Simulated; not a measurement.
**C₄H₁₀O: a spread of methods and bases**

How do the results and run time of C₄H₁₀O respond when the settings are drawn wide?

Program: an electronic-structure code, Gaussian basis. Level of theory: the settings change from run to run. These are calculated values, not measurements.

**Experimental background.**

The dipole moments of two conformers of the free n-butanol molecule, TGt and GTg′, have been measured through the Stark effect by Fourier-transform microwave spectroscopy in supersonic expansions, with argon as the carrier gas for TGt and neon for GTg′ [1]. The values belong to the vibrational ground state, not to the equilibrium geometry. The total moment is 1.4032 ± 0.0011 D for TGt and 1.6532 ± 0.0016 D for GTg′ [1]. The difference of 0.2500 D is far larger than either uncertainty, so a calculation has to be compared conformer by conformer.

The components along the principal inertial axes, given as magnitudes, are as follows. For TGt, |μₐ| is 0.7137 ± 0.001 D, |μ_b| is 0.8989 ± 0.0008 D and |μ_c| is 0.8071 ± 0.0008 D [1]. For GTg′, |μₐ| is 1.0881 ± 0.0011 D, |μ_b| is 1.0304 ± 0.0012 D and |μ_c| is 0.6980 ± 0.0016 D [1]. The largest component thus lies along b in TGt and along a in GTg′.

For the formation enthalpy of the gas from the elements, a reference work gives the compiled values −246.02 kJ/mol at 0 K and −274.43 kJ/mol at 298 K [2]. They differ by 28.41 kJ/mol because the heat content of the elements between the two temperatures exceeds that of the molecule. The 0 K value is the closer one to a static calculation, but it still includes zero-point energy, which for the molecule alone amounts to roughly 3.7 eV. As compiled values, these two serve as a general check rather than a fine test.

Sources

[1] "Electric Dipole Moments from Stark Effect in Supersonic Expansion: n-Propanol, n-Butanol, and n-Butyl Cyanide" (2023, doi:10.3390/molecules28041692)
[2] a printed reference work, on gas-phase heats of formation of small molecules

This is context; the session makes no direct comparison.

## (1) The geometry

The geometry comes from an earlier relaxation with PBE0-D4 in a triple-zeta def2 set; it is a stationary point, not always the lowest conformer.

SMILES `CCCCO`, 15 atoms, charge 0, spin multiplicity 1.

Atoms are counted from 1 here; the program's logs count them from 0.

Bond lengths: C1–C2 1.519 Å, C1–H6 1.094 Å, C1–H7 1.092 Å, C1–H8 1.093 Å, C2–C3 1.520 Å, C2–H9 1.096 Å, C2–H10 1.096 Å, C3–C4 1.515 Å, C3–H11 1.099 Å, C3–H12 1.095 Å, C4–O5 1.412 Å, C4–H13 1.094 Å, C4–H14 1.100 Å, O5–H15 0.961 Å. Angles: C2–C1–H6 111.1°, C2–C1–H7 111.6°, C2–C1–H8 111.1°, H6–C1–H7 107.7°, H6–C1–H8 107.5°, H7–C1–H8 107.7°, C1–C2–C3 112.9°, C1–C2–H9 109.6°, C1–C2–H10 109.6°, C3–C2–H9 109.4°, C3–C2–H10 109.2°, H9–C2–H10 106.0°, C2–C3–C4 112.9°, C2–C3–H11 109.3°, C2–C3–H12 110.1°, C4–C3–H11 109.1°, C4–C3–H12 108.7°, H11–C3–H12 106.5° and more.

## (2) r2SCAN50/pcseg-2

This run has multiplicity 3.

in.yaml

```yaml
crystal:
  periodic: [false, false, false]
  atoms:
    - {symbol: C, position_ang: [-2.139242, 0.189600, 0.117730]}
    - {symbol: C, position_ang: [-0.805189, -0.043492, -0.569854]}
    - {symbol: C, position_ang: [0.379622, 0.108744, 0.370095]}
    - {symbol: C, position_ang: [1.709300, -0.136141, -0.314239]}
    - {symbol: O, position_ang: [2.819057, 0.059133, 0.536851]}
    - {symbol: H, position_ang: [-2.290414, -0.521091, 0.935077]}
    - {symbol: H, position_ang: [-2.974179, 0.078359, -0.577665]}
    - {symbol: H, position_ang: [-2.192019, 1.195529, 0.543076]}
    - {symbol: H, position_ang: [-0.791042, -1.045586, -1.013965]}
    - {symbol: H, position_ang: [-0.694748, 0.658469, -1.404317]}
    - {symbol: H, position_ang: [0.270956, -0.593515, 1.207974]}
    - {symbol: H, position_ang: [0.388184, 1.113687, 0.806099]}
    - {symbol: H, position_ang: [1.841424, 0.571052, -1.137812]}
    - {symbol: H, position_ang: [1.723006, -1.145349, -0.752442]}
    - {symbol: H, position_ang: [2.733581, -0.540097, 1.282692]}
basis:
  gaussian: {orbitals: pcseg-2}
magnetization: {spin_polarized: true, initial_magnetization: 2}
hamiltonian: {xc: {name: r2SCAN50}}
output: {forces: true}
```

The run is started by

```sh
$ dft run in.yaml --threads 4 --pin off --events-out ev --progress --plain --max-ram 10444MiB
```

The program printed, cut to the lines that bear on the results:

```text
Functional definition: r2SCAN50
  name "r2SCAN50"
  cite "Bursch, Neugebauer, Ehlert & Grimme, J. Chem. Phys. 156, 134105 (2022) doi:10.1063/5.0086040"
  cite "Furness, Kaplan, Ning, Perdew & Sun, J. Phys. Chem. Lett. 11, 8208 (2020) doi:10.1021/acs.jpclett.0c02405"
  cite "Furness, Kaplan, Ning, Perdew & Sun, J. Phys. Chem. Lett. 11, 9248 (2020) doi:10.1021/acs.jpclett.0c03077"
  parent r2scan
[...]
1434 factors; their error is unknown
[...]
mean field -6349.13821299 eV, -233.3265257270 hartree, gradient 2.4e-5 eV, S^2 2.008060; 0 other end points of the search recorded, 0 dependent functions left out
[...]
reference -6349.13822569 eV, -233.3265261935 hartree; 22, 20 occupied and 268, 270 virtual orbitals, 1434 factors
Total energy: -6349.13822569 eV, -233.3265261935 hartree
Atom 0 at    -2.139242     0.189600     0.117730 Å, force    -0.003438     0.051319     0.265273 eV/Å
Atom 1 at    -0.805189    -0.043492    -0.569854 Å, force     0.214252    -0.031211    -0.691339 eV/Å
Atom 2 at     0.379622     0.108744     0.370095 Å, force    -0.599454    -0.044756     1.390435 eV/Å
Atom 3 at     1.709300    -0.136141    -0.314239 Å, force    -0.062534     0.930564    -1.705773 eV/Å
Atom 4 at     2.819057     0.059133     0.536851 Å, force    -0.417749     2.795262    -4.218211 eV/Å
Atom 5 at    -2.290414    -0.521091     0.935077 Å, force     0.074650     0.237750    -0.284442 eV/Å
Atom 6 at    -2.974179     0.078359    -0.577665 Å, force     0.353891     0.028579     0.182869 eV/Å
Atom 7 at    -2.192019     1.195529     0.543076 Å, force     0.023257    -0.327414    -0.146174 eV/Å
Atom 8 at    -0.791042    -1.045586    -1.013965 Å, force     0.011312     0.315779     0.183224 eV/Å
Atom 9 at    -0.694748     0.658469    -1.404317 Å, force    -0.071277    -0.222618     0.231950 eV/Å
Atom 10 at     0.270956    -0.593515     1.207974 Å, force     0.178775     0.365061    -0.364540 eV/Å
Atom 11 at     0.388184     1.113687     0.806099 Å, force    -0.019916    -0.391654    -0.165193 eV/Å
Atom 12 at     1.841424     0.571052    -1.137812 Å, force     0.059621    -0.317342     0.366413 eV/Å
Atom 13 at     1.723006    -1.145349    -0.752442 Å, force     0.382784     0.057997     0.779342 eV/Å
Atom 14 at     2.733581    -0.540097     1.282692 Å, force    -0.124174    -3.447316     4.176167 eV/Å
Dipole moment:    -0.631810     0.399897    -0.812375 e Å
```

Wall time 15 s (4 threads of Arm Neoverse V1, shared host); peak memory 1 GiB.

Largest force 5.417 eV/Å, dipole 5.30 D, ⟨S²⟩ 2.008.

## (3) B2GP-PLYP/def2-mTZVP

Set apart from the defaults: density fitting with cc-pVTZ-jkfit, relativity set to none.

in.yaml, as its differences from that of step 2:

```diff
@@ -19,5 +19,4 @@
 basis:
-  gaussian: {orbitals: pcseg-2}
-magnetization: {spin_polarized: true, initial_magnetization: 2}
-hamiltonian: {xc: {name: r2SCAN50}}
+  gaussian: {orbitals: def2-mTZVP, fitting: {mean_field: cc-pVTZ-jkfit}}
+hamiltonian: {xc: {name: B2GP-PLYP}, pseudopotentials: {relativity: none}}
 output: {forces: true}
```

The command is unchanged.

The program printed, cut to the lines that bear on the results:

```text
Functional definition: B2GP-PLYP
  name "B2GP-PLYP"
  cite "Karton, Tarnopolsky, Lamère, Schatz & Martin, J. Phys. Chem. A 112, 12868 (2008) doi:10.1021/jp801805p"
  cite "Becke, Phys. Rev. A 38, 3098 (1988) doi:10.1103/PhysRevA.38.3098"
  cite "Lee, Yang & Parr, Phys. Rev. B 37, 785 (1988) doi:10.1103/PhysRevB.37.785"
[...]
695 factors; integrals over basis functions are off by at most 1.5e-1 eV
[...]
mean field -6342.76031346 eV, -233.0921422422 hartree, gradient 3.5e-6 eV, S^2 0.000000; 0 other end points of the search recorded, 0 dependent functions left out
5 core orbitals not correlated: weight in the atoms' cores, before any rotation towards them, 1.000 or more for the frozen orbitals, at most 0.000 for the correlated occupied ones
reference -6342.76045584 eV, -233.0921474748 hartree; 16, 16 occupied and 109, 109 virtual orbitals, 695 factors
[...]
Atom 5 at    -2.290414    -0.521091     0.935077 Å, force     0.020153     0.083142    -0.111168 eV/Å
Atom 6 at    -2.974179     0.078359    -0.577665 Å, force     0.102496     0.013820     0.084586 eV/Å
Atom 7 at    -2.192019     1.195529     0.543076 Å, force     0.009176    -0.125410    -0.063600 eV/Å
Atom 8 at    -0.791042    -1.045586    -1.013965 Å, force    -0.005582     0.115034     0.071049 eV/Å
Atom 9 at    -0.694748     0.658469    -1.404317 Å, force    -0.015372    -0.072468     0.112512 eV/Å
Atom 10 at     0.270956    -0.593515     1.207974 Å, force     0.019056     0.072299    -0.108764 eV/Å
Atom 11 at     0.388184     1.113687     0.806099 Å, force     0.016354    -0.121912    -0.074051 eV/Å
Atom 12 at     1.841424     0.571052    -1.137812 Å, force    -0.001541    -0.095591     0.128758 eV/Å
Atom 13 at     1.723006    -1.145349    -0.752442 Å, force     0.026959     0.146131     0.078820 eV/Å
Atom 14 at     2.733581    -0.540097     1.282692 Å, force     0.032990    -0.139443     0.194519 eV/Å
Dipole moment:    -0.304681    -0.208010     0.042615 e Å
```

Wall time 4.1 s (4 threads of Arm Neoverse V1, shared host).

Largest force 0.578 eV/Å, dipole 1.78 D.

## (4) wB97X/def2-SVP

Options: unrestricted orbitals, the search for lower states set to full.

in.yaml, as its differences from that of step 3:

```diff
@@ -19,4 +19,5 @@
 basis:
-  gaussian: {orbitals: def2-mTZVP, fitting: {mean_field: cc-pVTZ-jkfit}}
-hamiltonian: {xc: {name: B2GP-PLYP}, pseudopotentials: {relativity: none}}
-output: {forces: true}
+  gaussian: {orbitals: def2-SVP}
+magnetization: {spin_polarized: true, initial_magnetization: 0}
+hamiltonian: {xc: {name: wB97X}}
+scf: {lower_state_search: full}
```

Same command.

The program printed, cut to the lines that bear on the results:

```text
Functional definition: wB97X
  name "wB97X"
  cite "Chai & Head-Gordon, J. Chem. Phys. 128, 084106 (2008) doi:10.1063/1.2834918"
  cite "Becke, J. Chem. Phys. 107, 8554 (1997) doi:10.1063/1.475007"
[...]
  # The coefficients of nought are those of the uniform gas.
[...]
      + exact_x_lr(omega)
[...]
      + integral(e_c_pw_opposite_spin*poly(b97_u_opposite, 1, cos1, cos2, cos3, cos4))
1355 factors; their error is unknown
342 factors; integrals over basis functions are off by at most 8.5e-6 eV
[...]
mean field -6352.04482009 eV, -233.4333415675 hartree, gradient 2.0e-5 eV, S^2 0.000000; 0 other end points of the search recorded, 0 dependent functions left out
reference -6352.04479013 eV, -233.4333404667 hartree; 21, 21 occupied and 99, 99 virtual orbitals, 1355 factors
Total energy: -6352.04479013 eV, -233.4333404667 hartree
```

It took 6.5 s on 4 threads of Arm Neoverse V1, shared host.

⟨S²⟩ 0.000.

## (5) BLYP/cc-pVTZ-DK

Options: D4 dispersion, relativity set to scalar, the search for lower states set to off.

in.yaml, as its differences from that of step 4:

```diff
@@ -19,5 +19,5 @@
 basis:
-  gaussian: {orbitals: def2-SVP}
-magnetization: {spin_polarized: true, initial_magnetization: 0}
-hamiltonian: {xc: {name: wB97X}}
-scf: {lower_state_search: full}
+  gaussian: {orbitals: cc-pVTZ-DK}
+hamiltonian: {xc: {name: BLYP}, dispersion: d4, pseudopotentials: {relativity: scalar}}
+scf: {lower_state_search: off}
+output: {forces: true}
```

Launched as before.

The program printed, cut to the lines that bear on the results:

```text
Functional definition: BLYP
  name "BLYP"
  cite "Becke, Phys. Rev. A 38, 3098 (1988) doi:10.1103/PhysRevA.38.3098"
  cite "Lee, Yang & Parr, Phys. Rev. B 37, 785 (1988) doi:10.1103/PhysRevB.37.785"
[...]
1427 factors; their error is unknown
[...]
mean field -6360.66473810 eV, -233.7501177117 hartree, gradient 9.5e-6 eV, S^2 0.000000; 0 other end points of the search recorded, 0 dependent functions left out
[...]
reference -6360.66513461 eV, -233.7501322834 hartree; 21, 21 occupied and 269, 269 virtual orbitals, 1427 factors
Total energy: -6361.20806292 eV, -233.7700845306 hartree
Relativity: scalar
Atom 0 at    -2.139242     0.189600     0.117730 Å, force    -0.278138     0.039445     0.099413 eV/Å
Atom 1 at    -0.805189    -0.043492    -0.569854 Å, force    -0.007724    -0.062723    -0.266753 eV/Å
[...]
Atom 7 at    -2.192019     1.195529     0.543076 Å, force    -0.024009     0.138123     0.064052 eV/Å
Atom 8 at    -0.791042    -1.045586    -1.013965 Å, force     0.000886    -0.130315    -0.071875 eV/Å
Atom 9 at    -0.694748     0.658469    -1.404317 Å, force     0.012175     0.086938    -0.122912 eV/Å
Atom 10 at     0.270956    -0.593515     1.207974 Å, force    -0.005690    -0.088250     0.121403 eV/Å
Atom 11 at     0.388184     1.113687     0.806099 Å, force     0.001566     0.127379     0.068314 eV/Å
Atom 12 at     1.841424     0.571052    -1.137812 Å, force     0.024837     0.096309    -0.131072 eV/Å
Atom 13 at     1.723006    -1.145349    -0.752442 Å, force    -0.023016    -0.160726    -0.105456 eV/Å
Atom 14 at     2.733581    -0.540097     1.282692 Å, force    -0.022832    -0.353083     0.448951 eV/Å
Dipole moment:    -0.253085    -0.191306     0.057567 e Å
Checks for a lower state left out: stability, starts, cluster_reference, orbital_swaps, neighbouring_geometries, increment
```

It took 2.5 s on 4 threads of Arm Neoverse V1, shared host.

Largest force 0.928 eV/Å, dipole 1.55 D.

(Part 1 of 2 ends here.)
